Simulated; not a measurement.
# One shape, several levels: C2H2O (ethenone)

We compute a comparison of 6 runs (BHLYP/STO-3G, HSE06/STO-3G, UB3LYP/STO-3G, RPA@PBE/STO-3G, CCSDT(Q)/STO-3G, FCI/STO-3G) of C2H2O (ethenone). 

Program for the calculation: unnamed code.

57 further runs of the same task are left out: 10 that didn't finish, 47 set aside as unsound or not needed.

**Experimental background.**

Microwave spectroscopy of gaseous ketene gives, as compiled rm(ρ) parameters, C=C = 1.3140 ± 0.0062 Å, C=O = 1.1600 ± 0.0058 Å, C–H = 1.0740 ± 0.0019 Å and an H–C–H angle of 121.58 ± 0.29° [1]. The corresponding substitution (rs) values are C–H = 1.0825 ± 0.0015 Å and H–C–H = 122.56 ± 0.01° [1]. The two sets differ by 0.0085 Å and 0.98°, more than their quoted uncertainties, because the two conventions treat zero-point vibration differently. The compiled gas-phase dipole moment is 1.42 D [2], also given as 1.422 D [3].

In an argon matrix at 4 K, infrared spectra of the products of 2-cyclopentenone pyrolysis at 1300 K show the ν₂ band, the antisymmetric C=C=O stretch, at 2142 cm⁻¹, close to the band of carbon monoxide, and a weaker ketene band at 1380 cm⁻¹ [7]; the position of the latter suits the CH₂ scissoring mode. For CH₂C¹⁸O, formed in a co-deposited C₂H₂ + ¹⁸O₂ + H ice at 10 K, reflection–absorption infrared spectroscopy places ν₂ at 2106 cm⁻¹ [6]. The difference of 36 cm⁻¹ combines the isotopic redshift with the change of surroundings, so it is not a pure isotope shift. These are anharmonic fundamentals; a harmonic calculation should place ν₂ higher by a few tens of cm⁻¹.

The compiled enthalpy of combustion of the gas to CO₂ and liquid water is −1025.4 kJ/mol [4], with the same figure given for 298.15 K [5]. Combined with the standard formation enthalpies of the products, it implies a formation enthalpy of roughly −47 kJ/mol for gaseous ketene. The compiled formation enthalpies are more negative: −14.6 kcal/mol at 298.15 K [8], equivalent to the −61.1 kJ/mol given at 298 K [9], and −57.99 kJ/mol at 0 K [9]. These are old values, too negative by roughly 13 kJ/mol against modern evaluations, and are unsuitable as benchmarks.

Sources

[1] a printed reference work, on structures of free polyatomic molecules
[2] a printed reference work, on gas-phase electric dipole moments of small molecules
[3] a printed reference work, on electric dipole moments of small molecules
[4] a printed reference work, on combustion and vaporisation enthalpies of simple compounds
[5] a printed reference work, on standard thermochemical data of inorganic and organic substances
[6] "Formation of complex molecules in translucent clouds: Acetaldehyde, vinyl alcohol, ketene, and ethanol via nonenergetic processing of C2H2 ice" (2020, arXiv:2002.06971)
[7] "Thermal Decomposition of 2-Cyclopentenone" (2024, doi:10.1021/acs.jpca.4c05532)
[8] a printed reference work, on thermochemical properties of small carbon compounds
[9] a printed reference work, on gas-phase heats of formation of small molecules

The runs below aren't set against these values.

### Step 1. The molecule

C2H2O has 5 atoms, charge 0, and is taken as a singlet. As SMILES, `C=C=O`. The O3–C2 distance was set to 1.445 Å, away from the relaxed value.

Bond lengths: C1–C2 1.307 Å, C2–O3 1.445 Å, C1–H4 1.080 Å, C1–H5 1.080 Å. Angles: C1–C2–O3 180.0°, C2–C1–H4 119.5°, C2–C1–H5 119.5°, H4–C1–H5 121.1°.

### Step 2. A single-point energy at BHLYP/STO-3G (run 1)

Contents of input.yaml:

```yaml
basis:
  gaussian:
    orbitals: STO-3G
crystal:
  periodic: [false, false, false]
  atoms:
    - symbol: C
      position_ang: [-0.560192, 0.435774, -0.410727]
    - symbol: C
      position_ang: [0.336908, -0.273026, 0.222473]
    - symbol: O
      position_ang: [1.329000, -1.057000, 0.922700]
    - symbol: H
      position_ang: [-1.402492, -0.060526, -0.869127]
    - symbol: H
      position_ang: [-0.446892, 1.508174, -0.466827]
accuracy: high
hamiltonian:
  xc: {name: BHLYP}
```

Started as:

```bash
$ dft run input.yaml --threads 1 --pin off --max-ram 2610MiB --events-out events.jsonl --progress --plain --runs-dir runs
```

Log:

```text
Warning: RAYON_NUM_THREADS=1 ignored (pool sized by the plan → 1); use --threads N
Functional definition: BHLYP
  name "BHLYP"
  parameter a = 0.5
  exchange = (1 - a)*b88_x + a*exact_x
  correlation = lyp_c
292 factors; integrals over basis functions are off by at most 2.1e-8 eV
mean field evaluation 1: about -4089.5863 eV, gradient 3.3e1 eV
mean field evaluation 2: about -4063.6882 eV, gradient 1.1e2 eV
mean field evaluation 4: about -4093.1058 eV, gradient 3.8e0 eV
mean field evaluation 8: about -4093.1286 eV, gradient 5.7e-2 eV
mean field evaluation 16: about -4093.1286 eV, gradient 4.4e-6 eV
mean field -4093.12861753 eV, -150.4197022720 hartree, gradient 2.0e-8 eV, S^2 0.000000; 0 other end points of the search recorded, 0 dependent functions left out
reference -4093.12863363 eV, -150.4197028637 hartree; 11, 11 occupied and 6, 6 virtual orbitals, 292 factors
Total energy: -4093.12863363 eV, -150.4197028637 hartree
```

Run time: 0.64 s. Hardware: 1 thread of Intel Xeon Platinum 8488C (Sapphire Rapids), shared host; peak memory 0.11 GiB.

### Step 3. A single-point energy at HSE06/STO-3G (run 2)

Contents of molecule.yaml:

```yaml
crystal:
  periodic: [false, false, false]
  atoms:
    - {symbol: C, position_ang: [-0.560192, 0.435774, -0.410727]}
    - {symbol: C, position_ang: [0.336908, -0.273026, 0.222473]}
    - {symbol: O, position_ang: [1.329000, -1.057000, 0.922700]}
    - {symbol: H, position_ang: [-1.402492, -0.060526, -0.869127]}
    - {symbol: H, position_ang: [-0.446892, 1.508174, -0.466827]}
basis:
  gaussian:
    orbitals: STO-3G
accuracy: high
hamiltonian:
  xc: hse06
```

Started as:

```bash
$ dft run molecule.yaml --threads 1 --pin off --max-ram 2610MiB --events-out events.jsonl --progress --plain --runs-dir runs
```

Log:

```text
Warning: RAYON_NUM_THREADS=1 ignored (pool sized by the plan → 1); use --threads N
Functional definition: HSE06
  name "HSE06"
  parameter a = 0.25
  parameter omega = 0.11/bohr
  exchange = pbe_x - a*pbe_x_sr(omega) + a*exact_x_sr(omega)
  correlation = pbe_c
292 factors; integrals over basis functions are off by at most 2.1e-8 eV
51 factors; integrals over basis functions are off by at most 7.5e-10 eV
mean field evaluation 1: about -4089.3151 eV, gradient 2.7e1 eV
mean field evaluation 2: about -4054.2261 eV, gradient 1.2e2 eV
mean field evaluation 4: about -4091.3222 eV, gradient 5.7e0 eV
mean field evaluation 8: about -4091.3472 eV, gradient 3.8e-2 eV
mean field evaluation 16: about -4091.3472 eV, gradient 4.4e-6 eV
mean field -4091.34719962 eV, -150.3542363713 hartree, gradient 2.5e-8 eV, S^2 0.000000; 0 other end points of the search recorded, 0 dependent functions left out
reference -4091.34720115 eV, -150.3542364274 hartree; 11, 11 occupied and 6, 6 virtual orbitals, 292 factors
Total energy: -4091.34720115 eV, -150.3542364274 hartree
```

Wall time 0.78 s (1 thread of Intel Xeon Platinum 8488C (Sapphire Rapids), shared host).

### Step 4. The energy at UB3LYP/STO-3G (run 3)

Contents of run.yaml:

```yaml
crystal:
  periodic: [false, false, false]
  atoms:
    - symbol: C
      position_ang: [-0.560192, 0.435774, -0.410727]
    - symbol: C
      position_ang: [0.336908, -0.273026, 0.222473]
    - symbol: O
      position_ang: [1.329000, -1.057000, 0.922700]
    - symbol: H
      position_ang: [-1.402492, -0.060526, -0.869127]
    - symbol: H
      position_ang: [-0.446892, 1.508174, -0.466827]
basis:
  gaussian:
    orbitals: STO-3G
magnetization:
  spin_polarized: true
hamiltonian:
  xc: {name: B3LYP}
accuracy: high
```

Started as:

```bash
$ dft run run.yaml --threads 1 --pin off --max-ram 2610MiB --events-out events.jsonl --progress --plain --runs-dir runs
```

Log:

```text
Warning: RAYON_NUM_THREADS=1 ignored (pool sized by the plan → 1); use --threads N
Functional definition: B3LYP
  name "B3LYP"
  parameter a0 = 0.2
  parameter ax = 0.72
  parameter ac = 0.81
  exchange = (1 - a0 - ax)*slater_x + ax*b88_x + a0*exact_x
  correlation = (1 - ac)*vwn_rpa_c + ac*lyp_c
292 factors; integrals over basis functions are off by at most 2.1e-8 eV
mean field evaluation 1: about -4093.5702 eV, gradient 1.9e1 eV
mean field evaluation 2: about -4056.3288 eV, gradient 8.9e1 eV
mean field evaluation 4: about -4095.7297 eV, gradient 4.1e0 eV
mean field evaluation 8: about -4095.7479 eV, gradient 2.4e-2 eV
mean field evaluation 16: about -4095.7479 eV, gradient 1.6e-6 eV
mean field -4095.74789718 eV, -150.5159590239 hartree, gradient 5.0e-8 eV, S^2 0.000000; 1 other end points of the search recorded, 0 dependent functions left out
reference -4095.74792064 eV, -150.5159598857 hartree; 11, 11 occupied and 6, 6 virtual orbitals, 292 factors
Total energy: -4095.74792064 eV, -150.5159598857 hartree
```

Run time: 1.1 s. Hardware: 1 thread of Intel Xeon Platinum 8488C (Sapphire Rapids), shared host; peak memory 0.14 GiB.

Runs 4 to 5 aren't shown in full; the table further down has their settings and results.

### Step 5. The energy at FCI/STO-3G (run 6)

Changes to molecule.yaml since step 3:

```diff
@@ -12,3 +12,5 @@
 accuracy: high
-hamiltonian:
-  xc: hse06
+correlation:
+  method: fci
+  frozen_orbitals: {C: 1, H: 0, O: 1}
+total_charge: 0
```

Started as:

```bash
$ dft run molecule.yaml --threads 1 --pin off --max-ram 2610MiB --events-out events.jsonl --progress --plain --runs-dir runs
```

Log, shortened:

```text
Warning: RAYON_NUM_THREADS=1 ignored (pool sized by the plan → 1); use --threads N
Functional definition: HF
  name "HF"
[...]
292 factors; integrals over basis functions are off by at most 2.1e-8 eV
[...]
mean field -4071.83644235 eV, -149.6372292664 hartree, gradient 2.8e-8 eV, S^2 0.000000; 1 other end points of the search recorded, 0 dependent functions left out; unrestricted orbitals would lower it
[...]
unrestricted determinant -4073.24926560 eV, -149.6891495634 hartree, S^2 1.0943
3 core orbitals not correlated: weight in the atoms' cores, before any rotation towards them, 1.000 or more for the frozen orbitals, at most 0.000 for the correlated occupied ones
reference -4071.83644235 eV, -149.6372292664 hartree; 8, 8 occupied and 6, 6 virtual orbitals, 292 factors
state -4079.13400325 eV, -149.9054096830 hartree
Total energy: -4079.13400325 eV, -149.9054096830 hartree
```

It took 56 s on 1 thread of Intel Xeon Platinum 8488C (Sapphire Rapids), shared host; peak memory 0.74 GiB.

### Step 6. The series

| run | level | frozen core orbitals | energy (Eh) | wall time |
| --- | --- | --- | --- | --- |
| 1 | BHLYP/STO-3G | – | -150.419703 | 0.64 s |
| 2 | HSE06/STO-3G | – | -150.354236 | 0.78 s |
| 3 | UB3LYP/STO-3G | – | -150.515960 | 1.1 s |
| 4 | RPA@PBE/STO-3G | 3 | -149.984401 | 0.84 s |
| 5 | CCSDT(Q)/STO-3G | 3 | -149.905302 | 0.34 s |
| 6 | FCI/STO-3G | 3 | -149.905410 | 56 s |

### Step 7. What came out

| quantity | value |
| --- | --- |
| run 6: total energy | -149.90541 Eh |
| run 6: correlation energy (3 core orbitals frozen) | -268.2 mEh |

What this shows: Against full CI in this basis: CCSDT(Q) +0.1 mEh. Totals of different functionals can't be ranked against each other. In run 5 the log says that unrestricted orbitals would lower the reference, so the values rest on an unstable closed-shell determinant (other closed-shell runs at this shape may share the fault). In runs 1, 2, 3, 4, 5, 6 the basis is minimal, so the values are rough. All runs together took 60 s, the longest 56 s.
